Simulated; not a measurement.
# Ge, Ge63 defect cell: relaxing cell and atoms, single point and relaxing the atoms

Aim: for Ge, Ge63 defect cell, 4 runs in a chain (relaxing cell and atoms, single point and relaxing the atoms).

Computed with an electronic-structure code (DFT PBE, scalar-relativistic, plane waves, PAW, unless a step's input says otherwise).

**What was measured.**

The values are for bulk germanium in the cubic diamond structure (Fd-3m); all but the Raman line are taken from reference works and serve as general guides rather than fine tests. The room-temperature lattice constant is 0.5658 nm [5] and the density at 298 K is 5.3234 g/cm³ [6]; the two agree to within 0.1%. At room temperature the linear thermal expansion coefficient is 5.8 × 10⁻⁶ /K and the specific heat is 0.31 J/(g K) [7]. The room-temperature elastic constants are C11 = 1.289, C12 = 0.483 and C44 = 0.671, in units of 10¹² dyn/cm² [3]. Coherent inelastic neutron scattering at room temperature puts the zone-centre optical phonon at 9.02 ± 0.02 THz [1]. Micro-Raman scattering with 488 nm excitation gives 301 cm⁻¹ for the same mode in a bulk reference sample [8], which agrees within the neutron uncertainty. At X the neutron frequencies are 2.38 ± 0.02 THz (TA), 7.14 ± 0.02 THz (the degenerate LA/LO mode) and 8.17 ± 0.03 THz (TO) [1]. At L they are 1.87 ± 0.02 THz (TA), 6.63 ± 0.04 THz (LA), 7.27 ± 0.02 THz (the optical mode of L1 symmetry) and 8.55 ± 0.03 THz (TO) [1].

The fundamental gap is indirect, from Γ8 to L6, and magnetotransmission at 1.5 K gives 0.744 ± 0.001 eV [4]. The 1S indirect exciton, measured at 2.1 and 5.1 K, lies at 0.74046 ± 0.00003 eV [4], lower by the exciton binding energy of roughly 4 meV, so it is not itself the band gap. The direct gap at Γ, from magnetoabsorption, is 0.898 ± 0.001 eV at 1.5 K and 0.805 ± 0.001 eV at 293 K [4], a fall of 0.093 eV on warming. Electroreflectance at 10 K gives a valence-band spin-orbit splitting of 0.297 eV [4]. A static calculation without spin-orbit coupling misses the rise of the valence-band top by a third of this splitting, about 0.1 eV, as well as the zero-point lowering of the gaps, and both omissions make its gaps larger. The pressure coefficients are 5 × 10⁻⁶ eV cm²/kgf for the indirect gap and 12 × 10⁻⁶ eV cm²/kgf for the direct gap [9], or about 0.05 and 0.12 eV/GPa. The static dielectric constant at room temperature is 16.0 [7].

Cyclotron and magnetophonon resonance over 30–100 K give electron masses at the L minimum of 0.0807 ± 0.0008 m0 (transverse) and 1.57 ± 0.03 m0 (longitudinal) [2]. At 30 K the electron mass at Γ is 0.0380 ± 0.0005 m0 from piezomagnetoreflectance, and the split-off hole mass is 0.095 ± 0.007 m0 from piezomagnetoabsorption [2]. Cyclotron resonance at 4 K, with the field along [100], [110] and [111] in turn, gives heavy-hole masses of 0.284 ± 0.001, 0.352 ± 0.004 and 0.376 ± 0.001 m0, and light-hole masses of 0.0438 ± 0.0003, 0.0430 ± 0.0003 and 0.0426 ± 0.0002 m0 [2]. These hole masses describe orbits around the field direction, not the band curvature along it.

Sources

[1] a printed reference work, on heat capacities and phonon frequencies of group IV semiconductors
[2] a printed reference work, on effective masses and transport in group IV semiconductors
[3] a printed reference work, on silicon and semiconductor properties for mechanical sensors
[4] a printed reference work, on band gaps and excitons of Group IV semiconductors
[5] a printed reference work, on introduction to compound semiconductors and their properties
[6] a printed reference work, on unit conversions and silicon and germanium properties
[7] a printed reference work, on semiconductor property tables for germanium, silicon, gallium arsenide
[8] "Defect-free high Sn-content GeSn on insulator grown by rapid melting growth" (2016, doi:10.1038/srep38386)
[9] a printed reference work, on pressure dependence of semiconductor energy gaps

The values used for the comparison:

“Tuning superconductivity in nanosecond laser annealed boron doped Si1-xGex epilayers”, 2024, arxiv:2404.02748 quotes, for a bulk crystal of Ge: lattice constant a 5.6578 Å.

How close the calculation comes is told below.

### 1 Starting point

Symmetry: Fd-3m, No. 227, cubic system. Conventional cell: a = 5.660 Å, b = 5.660 Å, c = 5.660 Å, α = 90.00°, β = 90.00°, γ = 90.00°. Ge (site symmetry -43m) is surrounded by 4 Ge at 2.45 Å.

Coordinates:

```xyz
2
Lattice="0.0000 2.8300 2.8300 2.8300 0.0000 2.8300 2.8300 2.8300 0.0000" Properties=species:S:1:pos:R:3 pbc="T T T"
Ge    0.0000    0.0000    0.0000
Ge    1.4150    1.4150    1.4150
```

### 2 Relaxing cell and atoms: Ge, no spin

input.yaml reads:

```yaml
crystal:
  lattice:
    - [0.0, 2.83, 2.83]
    - [2.83, 0.0, 2.83]
    - [2.83, 2.83, 0.0]
  atoms:
    - { symbol: Ge, position: [0.0, 0.0, 0.0] }
    - { symbol: Ge, position: [0.25, 0.25, 0.25] }
scf:
  occupations: { method: gaussian, width: 0.01 }
output:
  forces: true
  stress: true
  eigenvalues: true
  write_density: true
  write_potential: true
  elf: true
  volumetric_format: npy
hamiltonian:
  xc: pbe
kpoints:
  mp_grid: { grid: [10, 10, 10] }
relax:
  f_tol: 0.005
  cell: { stress_tol: 0.02 }
```

The run is started by

```console
dft run input.yaml --threads 4 --pin off --max-ram 14336MiB --backend cpu --events-out ev --progress --plain --runs-dir out
```

Standard output:

```text
Warning: RAYON_NUM_THREADS=4 ignored (pool sized by the plan → 4); use --threads N
Engine: dft, x86_64-unknown-linux-gnu
Pseudopotentials: kind: paw
Pseudopotential: Ge, paw, valence charge 14, recommended cutoff 420 eV (normal), Ge.paw
Functional definition: PBE
  parameter kappa = 0.804
  parameter beta = 0.06672455060314922
  exchange = pbe_x(kappa = kappa, mu = beta*pi^2/3)
  correlation = pbe_c(beta = beta)
Crystal: 2 atoms, lattice volume = 45.330 Å³
Basis set: ecut = 420 eV, 893 PW (Γ), exchange–correlation on 54×54×54 points (8 copies of the dense FFT grid, shifted against one another)
Bands: 18, of which v1, the nominal top of the filled ones, is band 14 counted from 1 (13 counted from 0)
Symmetry: 48 space group operations
Space group: Fd-3m (ITA 227), of the structure as read, at distance tolerance 3.6e-5 Å
k-points: 47 of 1000
Non-local potential: Ge, projectors of the file, l = 0: 2, l = 1: 2, l = 2: 3, l = 3: 1
PAW form: soft (Blöchl's): semilocal exchange-correlation on the pseudo side does not see the compensation charge
PAW one-centre angular grid: Ge, 590 points (default); XC on 64 Gauss nodes
Initial density: superposition of atomic densities (neutral atoms: chi_scale 0, normalization atom), corrected by the library's trained network
Initial wavefunctions: pseudopotential atomic-orbital guess
Functional: x = pbe(κ = 0.804, μ = 0.2195149727645171), c = pbe(β = 0.06672455060314922)
SCF iter   1: F=—  HF=-8589.938983 eV  |F-HF|=—  |Δ(HF+E_count)|=         —  Δρ=1.37e-3  dr2=8.68e-4  ethr=1.77e-3  ⟨swp⟩=6.0  Hψ=3947  notcnv=0
preconditioner: auto → none  [insulator: Δε(μ)=0.022 eV  Ē_g=23.449 eV  σ=0.010 eV  W_gap=0.87  n_scr=14 (ndim 8)  ℏωp=29.2 eV  f_vac=0.080  D(μ)=0.11/eV (n_scr^D=0)  ε∞_Penn≈2.5]
SCF iter   2: F=—  HF=-8589.938677 eV  |F-HF|=—  |Δ(HF+E_count)|=   3.06e-4  Δρ=8.14e-4  dr2=1.82e-4  ethr=3.10e-6  ⟨swp⟩=2.0  Hψ=2068  notcnv=0
SCF iter   3: F=—  HF=-8589.938672 eV  |F-HF|=—  |Δ(HF+E_count)|=   4.81e-6  Δρ=2.79e-4  dr2=2.41e-5  ethr=6.49e-7  ⟨swp⟩=2.0  Hψ=1688  notcnv=0
SCF iter   4: F=—  HF=-8589.938702 eV  |F-HF|=—  |Δ(HF+E_count)|=   3.02e-5  Δρ=9.72e-5  dr2=3.71e-6  ethr=8.61e-8  ⟨swp⟩=2.0  Hψ=1050  notcnv=0
SCF iter   5: F=—  HF=-8589.938707 eV  |F-HF|=—  |Δ(HF+E_count)|=   4.62e-6  Δρ=1.76e-5  dr2=1.04e-7  ethr=1.32e-8  ⟨swp⟩=2.0  Hψ=1505  notcnv=0
SCF iter   6: F=-8589.938707 eV  HF=-8589.938707 eV  |F-HF|=1.41e-9  |Δ(HF+E_count)|=   2.99e-8  Δρ=2.38e-6  dr2=1.45e-9  ethr=3.57e-10  ⟨swp⟩=8.4  Hψ=5951  notcnv=0
SCF 1 converged in 6 iterations: F = -8589.938707 eV  dr2 = 1.45e-9
relax step   1: F+E_penalty+E_count = -8589.93870710 eV  Δ(F+E_penalty+E_count) = +0.000e0 eV  max|allowed force component| = 2.313e-18 eV/Å  Δτ_max = 0.0000 Å  P = +3.519 GPa  Ω = 45.330 Å³  (6 SCF iters, dr2 threshold 1.00e-7 eV, accepted)
Crystal: 2 atoms, lattice volume = 47.249 Å³
Basis set: ecut = 420 eV, 941 PW (Γ), exchange–correlation on 54×54×54 points (8 copies of the dense FFT grid, shifted against one another)
Initial density: handed on by an earlier stage of this run
Initial wavefunctions: those handed on with the density
iter 1 solved again at ethr=6.23e-6 eV; its pass at ethr=3.10e-3 eV (dr2=1.75e-3 eV) is discarded
SCF iter   1: F=—  HF=-8589.963035 eV  |F-HF|=—  |Δ(HF+E_count)|=         —  Δρ=1.78e-3  dr2=1.75e-3  ethr=6.23e-6  ⟨swp⟩=2.0  Hψ=4918  notcnv=0
preconditioner: auto → none  [insulator: Δε(μ)=0.056 eV  Ē_g=23.266 eV  σ=0.010 eV  W_gap=0.67  n_scr=14 (ndim 8)  ℏωp=28.6 eV  f_vac=0.092  D(μ)=0.31/eV (n_scr^D=0)  ε∞_Penn≈2.5]
SCF iter   2: F=—  HF=-8589.963147 eV  |F-HF|=—  |Δ(HF+E_count)|=   1.12e-4  Δρ=8.53e-4  dr2=3.53e-4  ethr=6.23e-6  ⟨swp⟩=2.0  Hψ=1033  notcnv=0
SCF iter   3: F=—  HF=-8589.963262 eV  |F-HF|=—  |Δ(HF+E_count)|=   1.15e-4  Δρ=1.56e-4  dr2=4.08e-6  ethr=1.26e-6  ⟨swp⟩=2.0  Hψ=1212  notcnv=0
SCF iter   4: F=—  HF=-8589.963247 eV  |F-HF|=—  |Δ(HF+E_count)|=   1.50e-5  Δρ=4.55e-5  dr2=6.94e-7  ethr=7.14e-10  ⟨swp⟩=10.0  Hψ=7395  notcnv=0
SCF iter   5: F=-8589.963248 eV  HF=-8589.963248 eV  |F-HF|=2.62e-8  |Δ(HF+E_count)|=   5.27e-7  Δρ=1.08e-5  dr2=4.45e-8  ethr=7.14e-10  ⟨swp⟩=8.9  Hψ=5888  notcnv=0
SCF 2 converged in 5 iterations: F = -8589.963248 eV  dr2 = 4.45e-8
relax step   2: F+E_penalty+E_count = -8589.96324754 eV  Δ(F+E_penalty+E_count) = -2.454e-2 eV  max|allowed force component| = 1.908e-17 eV/Å  Δτ_max = 0.0000 Å  P = +0.690 GPa  Ω = 47.249 Å³  energy of the carried Pulay correction = -3.070e-4 eV  (5 SCF iters, dr2 threshold 2.00e-7 eV, accepted)
Crystal: 2 atoms, lattice volume = 47.742 Å³
iter 1 solved again at ethr=5.34e-7 eV; its pass at ethr=3.10e-3 eV (dr2=1.49e-4 eV) is discarded
SCF iter   1: F=—  HF=-8589.964305 eV  |F-HF|=—  |Δ(HF+E_count)|=         —  Δρ=4.35e-4  dr2=1.07e-4  ethr=5.34e-7  ⟨swp⟩=2.0  Hψ=4785  notcnv=0
preconditioner: auto → none  [insulator: Δε(μ)=0.026 eV  Ē_g=23.228 eV  σ=0.010 eV  W_gap=0.66  n_scr=14 (ndim 8)  ℏωp=28.4 eV  f_vac=0.087  D(μ)=0.31/eV (n_scr^D=0)  ε∞_Penn≈2.5]
SCF iter   2: F=—  HF=-8589.964296 eV  |F-HF|=—  |Δ(HF+E_count)|=   8.81e-6  Δρ=2.08e-4  dr2=2.17e-5  ethr=3.81e-7  ⟨swp⟩=1.0  Hψ=846  notcnv=0
SCF iter   3: F=—  HF=-8589.964303 eV  |F-HF|=—  |Δ(HF+E_count)|=   7.18e-6  Δρ=3.64e-5  dr2=2.15e-7  ethr=7.76e-8  ⟨swp⟩=2.0  Hψ=1035  notcnv=0
SCF iter   4: F=-8589.964303 eV  HF=-8589.964303 eV  |F-HF|=2.61e-8  |Δ(HF+E_count)|=   2.69e-8  Δρ=1.16e-5  dr2=4.19e-8  ethr=7.14e-10  ⟨swp⟩=8.3  Hψ=5750  notcnv=0
SCF 3 converged in 4 iterations: F = -8589.964303 eV  dr2 = 4.19e-8
relax step   3: F+E_penalty+E_count = -8589.96430321 eV  Δ(F+E_penalty+E_count) = -1.056e-3 eV  max|allowed force component| = 5.493e-17 eV/Å  Δτ_max = 0.0000 Å  P = +0.050 GPa  Ω = 47.742 Å³  energy of the carried Pulay correction = -3.839e-4 eV  (4 SCF iters, dr2 threshold 2.00e-7 eV, accepted)
Crystal: 2 atoms, lattice volume = 47.782 Å³
iter 1 solved again at ethr=3.27e-9 eV; its pass at ethr=3.10e-3 eV (dr2=9.16e-7 eV) is discarded
SCF iter   1: F=—  HF=-8589.964319 eV  |F-HF|=—  |Δ(HF+E_count)|=         —  Δρ=3.83e-5  dr2=7.03e-7  ethr=3.27e-9  ⟨swp⟩=2.0  Hψ=4653  notcnv=0
preconditioner: auto → none  [insulator: Δε(μ)=0.023 eV  Ē_g=23.227 eV  σ=0.010 eV  W_gap=0.66  n_scr=14 (ndim 8)  ℏωp=28.4 eV  f_vac=0.085  D(μ)=0.32/eV (n_scr^D=0)  ε∞_Penn≈2.5]
SCF iter   2: F=—  HF=-8589.964303 eV  |F-HF|=—  |Δ(HF+E_count)|=   1.51e-5  Δρ=1.99e-5  dr2=1.70e-7  ethr=2.51e-9  ⟨swp⟩=1.4  Hψ=867  notcnv=0
SCF iter   3: F=-8589.964304 eV  HF=-8589.964304 eV  |F-HF|=3.78e-10  |Δ(HF+E_count)|=   1.21e-7  Δρ=1.89e-6  dr2=1.28e-9  ethr=2.26e-11  ⟨swp⟩=5.3  Hψ=4701  notcnv=0
SCF 4 converged in 3 iterations: F = -8589.964304 eV  dr2 = 1.28e-9
relax step   4: F+E_penalty+E_count = -8589.96430360 eV  Δ(F+E_penalty+E_count) = -3.872e-7 eV  max|allowed force component| = 6.418e-17 eV/Å  Δτ_max = 0.0000 Å  P = +0.002 GPa  Ω = 47.782 Å³  energy of the carried Pulay correction = -3.899e-4 eV  (3 SCF iters, dr2 threshold 6.34e-9 eV, accepted)
Basis set: ecut = 420 eV, 941 PW (Γ), exchange–correlation on 60×60×60 points (8 copies of the dense FFT grid, shifted against one another)
Initial wavefunctions: pseudopotential atomic-orbital guess (no wavefunctions were taken with the density)
iter 1 solved again at ethr=3.91e-7 eV; its pass at ethr=3.10e-3 eV (dr2=1.09e-4 eV) is discarded
SCF iter   1: F=—  HF=-8589.938868 eV  |F-HF|=—  |Δ(HF+E_count)|=         —  Δρ=1.48e-3  dr2=5.74e-5  ethr=3.91e-7  ⟨swp⟩=3.0  Hψ=5977  notcnv=0
preconditioner: auto → none  [insulator: Δε(μ)=0.033 eV  Ē_g=23.237 eV  σ=0.010 eV  W_gap=0.67  n_scr=14 (ndim 8)  ℏωp=28.4 eV  f_vac=0.081  D(μ)=0.31/eV (n_scr^D=0)  ε∞_Penn≈2.5]
SCF iter   2: F=—  HF=-8589.958011 eV  |F-HF|=—  |Δ(HF+E_count)|=   1.91e-2  Δρ=7.35e-4  dr2=9.17e-6  ethr=2.05e-7  ⟨swp⟩=2.3  Hψ=1235  notcnv=0
SCF iter   3: F=—  HF=-8589.962773 eV  |F-HF|=—  |Δ(HF+E_count)|=   4.76e-3  Δρ=3.99e-4  dr2=5.28e-6  ethr=3.27e-8  ⟨swp⟩=3.0  Hψ=1771  notcnv=0
SCF iter   4: F=—  HF=-8589.964679 eV  |F-HF|=—  |Δ(HF+E_count)|=   1.91e-3  Δρ=6.03e-5  dr2=3.79e-7  ethr=1.89e-8  ⟨swp⟩=3.0  Hψ=1715  notcnv=0
SCF iter   5: F=—  HF=-8589.964714 eV  |F-HF|=—  |Δ(HF+E_count)|=   3.45e-5  Δρ=6.86e-6  dr2=2.14e-8  ethr=1.35e-9  ⟨swp⟩=2.0  Hψ=1506  notcnv=0
SCF iter   6: F=—  HF=-8589.964714 eV  |F-HF|=—  |Δ(HF+E_count)|=   6.65e-8  Δρ=8.55e-7  dr2=4.39e-10  ethr=7.64e-11  ⟨swp⟩=2.0  Hψ=1036  notcnv=0
SCF iter   7: F=—  HF=-8589.964714 eV  |F-HF|=—  |Δ(HF+E_count)|=   2.38e-9  Δρ=4.10e-7  dr2=1.67e-10  ethr=1.57e-12  ⟨swp⟩=2.0  Hψ=1029  notcnv=0
SCF iter   8: F=-8589.964714 eV  HF=-8589.964714 eV  |F-HF|=3.64e-12  |Δ(HF+E_count)|=  2.95e-10  Δρ=3.73e-8  dr2=1.59e-12  ethr=1.00e-12  ⟨swp⟩=4.0  Hψ=3499  notcnv=0
SCF 5 converged in 8 iterations: F = -8589.964714 eV  dr2 = 1.59e-12
relax step   5: F+E_penalty+E_count = -8589.96471387 eV  Δ(F+E_penalty+E_count) = -4.103e-4 eV  max|allowed force component| = 9.252e-17 eV/Å  Δτ_max = 0.0000 Å  P = +0.008 GPa  Ω = 47.782 Å³  stress off target by 8.10e-3 GPa  SCF on the basis re-selected at this cell (its energy is not comparable with the rows above)  (8 SCF iters)
basis re-selected at this cell: Δ(F+E_penalty+E_count) = -4.103e-4 eV, ΔP = +0.006 GPa vs the last step (what re-selecting the basis moved, of the pressure what is left beyond the Pulay correction that the steps carried, after the strain that the cell walked since its last selection, with what the two solves' SCF thresholds leave and, on support functions, any second-order correction that the steps lacked; it is no measure of the basis error at this ecutwfc). The dense FFT grid was sized anew with the basis: this SCF ran on 30×30×30 points, the steps before it on 27×27×27, so part of this shift can come from that change (see relax.cell in the input reference). This SCF's stress stands 8.10e-3 GPa from its target on what of the cell is left free (relax.cell.stress_tol is 2.00e-2 GPa) and its largest allowed force component is 9.25e-17 eV/Å (relax.f_tol is 5.00e-3 eV/Å): within both
SCF converged after 8 iterations
Free energy (F): -8589.964714 eV
Harris-Foulkes:  -8589.964714 eV  (|F-HF|=3.64e-12)
Internal energy: -8589.964698 eV  (E = F + TS)
E sigma→0 (E₀):  -8589.964706 eV
Entropy (-TS):   -0.000016 eV (-0.008 meV/atom)
Fermi energy:    7.884656 eV
--- Per-component energies (eV) ---
  E_band       = -315.344359
  E_kinetic    = 221.744000
  E_local      = -5017.764469  (includes V_loc(G=0)·N_el)
  E_nonlocal   = 836.406728
  E_hartree    = 2198.901931
  E_xc         = -150.589598
  E_vxc        = -128.464098  (∫ρ·V_xc dr)
  E_paw        = -4039.305147  (= ΣΔE_a)
  E_vpaw       = -625.071223  (= ΣTr[D̂ρ^β])
  E_aug_tail   = 0.000776  (compensation charges beyond the density's cutoff)
  E_ewald      = -2639.358918
  E_smearing   = -0.000016  (= −TS)
  E_closure    = 0.000000  (closes the sum)
  Σ components = -8589.964714   (vs F -8589.964714, Δ=0.00e0)
--- Forces (eV/Å), atoms counted from 1 ---
  atom   1  Ge     0.00000000    -0.00000000    -0.00000000
  atom   2  Ge    -0.00000000     0.00000000     0.00000000
  max |Σ_I F_I| component: 2.31e-17 eV/Å
--- Stress (GPa, compression-positive) ---
        0.008099      -0.000000      -0.000000
       -0.000000       0.008099       0.000000
       -0.000000      -0.000000       0.008099
  P = ⅓ Tr σ = 0.0081 GPa (0.081 kbar)
--- Band table (eV; the first three rows and the last of 47) ---
  k-point 0: bands = ["-16.8500", "-16.8500", "-16.8500", "-16.8184", "-16.8184", "-16.6341", "-16.6341", "-16.6341", "-16.6256", "-16.6256", "-4.4929", "7.4304", "7.8817", "7.8817", "7.8817", "10.4065", "10.4065", "10.4065"]
  k-point 1: bands = ["-16.8549", "-16.8549", "-16.8485", "-16.8116", "-16.8116", "-16.6429", "-16.6429", "-16.6358", "-16.6179", "-16.6179", "-4.3770", "5.8951", "7.6680", "7.6680", "8.6522", "10.6947", "10.6947", "10.9061"]
  k-point 2: bands = ["-16.8627", "-16.8627", "-16.8447", "-16.7993", "-16.7993", "-16.6538", "-16.6538", "-16.6402", "-16.6094", "-16.6094", "-4.0363", "4.0822", "7.2534", "7.2534", "8.5400", "11.2326", "11.2326", "12.3573"]
  k-point 46: bands = ["-16.8906", "-16.8906", "-16.7720", "-16.7720", "-16.7243", "-16.7243", "-16.6955", "-16.6955", "-16.5782", "-16.5782", "-0.7347", "-0.7347", "4.2871", "4.2871", "11.1687", "11.1687", "13.4549", "13.4549"]
--- Relaxed structure (4 steps of the walk, 4 accepted, 1 SCFs on fresh bases) ---
  F+E_penalty+E_count = -8589.96471387 eV   max|allowed force component| = 9.252e-17 eV/Å   (the final SCF, on the basis selected at the relaxed cell)
  cell:  # Å, volume = 47.7816 Å³
    - [1.2228892878949416e-33, 2.880116907641384, 2.880116907641384]
    - [2.880116907641384, -5.095372032895589e-34, 2.880116907641384]
    - [2.880116907641384, 2.880116907641384, -2.1910099741451035e-33]
  atoms:
    - { symbol: Ge, position: [5.954730393423432e-35, -1.9849101311411433e-35, 1.9849101311411422e-35] }
    - { symbol: Ge, position: [0.24999999999999997, 0.24999999999999997, 0.24999999999999997] }
```

Run time: 2 s. Hardware: 4 threads of Intel Xeon 6975P-C (Granite Rapids), shared host; peak memory 0.4 GiB.

Step by step:

| step | E - E(step 1) (eV/cell) | largest force component (eV/Å) | pressure (GPa) | volume (Å³) |
| --- | --- | --- | --- | --- |
| 1 | 0.0000 | 0.0000 | 3.52 | 45.33 |
| 2 | -0.0245 | 0.0000 | 0.69 | 47.25 |
| 3 | -0.0256 | 0.0000 | 0.05 | 47.74 |
| 4 | -0.0256 | 0.0000 | 0.00 | 47.78 |
| 5 | -0.0260 | 0.0000 | 0.01 | 47.78 |

Step 1 is the start. Step 5 repeats the geometry before it on a plane-wave basis chosen anew for that cell, so its energy need not be comparable with the rows above.

Lengths and angles in the start's conventional setting:

|  | before | after | change |
| --- | --- | --- | --- |
| a (Å) | 5.660 | 5.760 | +1.8 % |
| b (Å) | 5.660 | 5.760 | +1.8 % |
| c (Å) | 5.660 | 5.760 | +1.8 % |
| volume (Å³/atom) | 22.67 | 23.89 | +5.4 % |
| shortest distance (Å) | 2.451 | 2.494 | +1.8 % |
| space group (0.01 Å) | Fd-3m | Fd-3m | same |

The run keeps the 48 symmetry operations of the start, so it could not have lowered the symmetry.

The maps below are laid out on this run's own conventional cell (a, b, c = 5.760, 5.760, 5.760 Å).

Density in a lattice plane of the grid's cell (edges 5.76 and 5.76 Å, at 0.000 of the third edge), which holds Ge.

Ten even steps from '0' (0.02 e/Å³) to '9' (56.66 e/Å³):
```
420000000000000000000002
000000000000000000000000
000000000000000000000000
000000000000000000000000
000000000000000000000000
000000000000000000000000
000000000000000000000000
000000000000000000000000
000000000002420000000000
000000000015951000000000
000000000002420000000000
000000000000000000000000
000000000000000000000000
000000000000000000000000
000000000000000000000000
000000000000000000000000
000000000000000000000000
000000000000000000000000
420000000000000000000002
951000000000000000000015
```
Columns run along the first of these edges and rows up along the second, over one cell in 24 and 20 even steps from the bottom left corner. Atoms in the plane (fractional): Ge at (0.00, 0.00), Ge at (0.50, 0.50).

ELF in the same plane.

Values, 12 rows by 12 columns:
```
0.11 0.29 0.48 0.40 0.14 0.04 0.02 0.04 0.14 0.40 0.48 0.29
0.40 0.48 0.59 0.41 0.23 0.14 0.10 0.14 0.23 0.41 0.59 0.48
0.37 0.40 0.41 0.38 0.41 0.40 0.38 0.40 0.41 0.38 0.41 0.40
0.10 0.14 0.23 0.41 0.59 0.48 0.40 0.48 0.59 0.41 0.23 0.14
0.02 0.04 0.14 0.40 0.48 0.29 0.11 0.29 0.48 0.40 0.14 0.04
0.01 0.02 0.10 0.37 0.40 0.11 0.26 0.11 0.40 0.38 0.10 0.02
0.02 0.04 0.14 0.40 0.48 0.29 0.11 0.29 0.48 0.40 0.14 0.04
0.10 0.14 0.23 0.41 0.59 0.48 0.40 0.48 0.59 0.41 0.23 0.14
0.38 0.40 0.41 0.38 0.41 0.40 0.37 0.40 0.41 0.38 0.41 0.40
0.40 0.48 0.59 0.41 0.23 0.14 0.10 0.14 0.23 0.41 0.59 0.48
0.11 0.29 0.48 0.40 0.14 0.04 0.02 0.04 0.14 0.40 0.48 0.29
0.26 0.11 0.40 0.38 0.10 0.02 0.01 0.02 0.10 0.37 0.40 0.11
```
Columns run along the first of these edges and rows up along the second, over one cell in 12 and 12 even steps from the bottom left corner. Atoms in the plane (fractional): Ge at (0.00, 0.00), Ge at (0.50, 0.50).

Both are smooth fields of the valence electrons: close to the nuclei they are not physical.

The highest ELF values outside the cores: 0.77 on the Ge–Ge line, 1.2 Å from Ge.

(Part 1 of 3 ends here.)
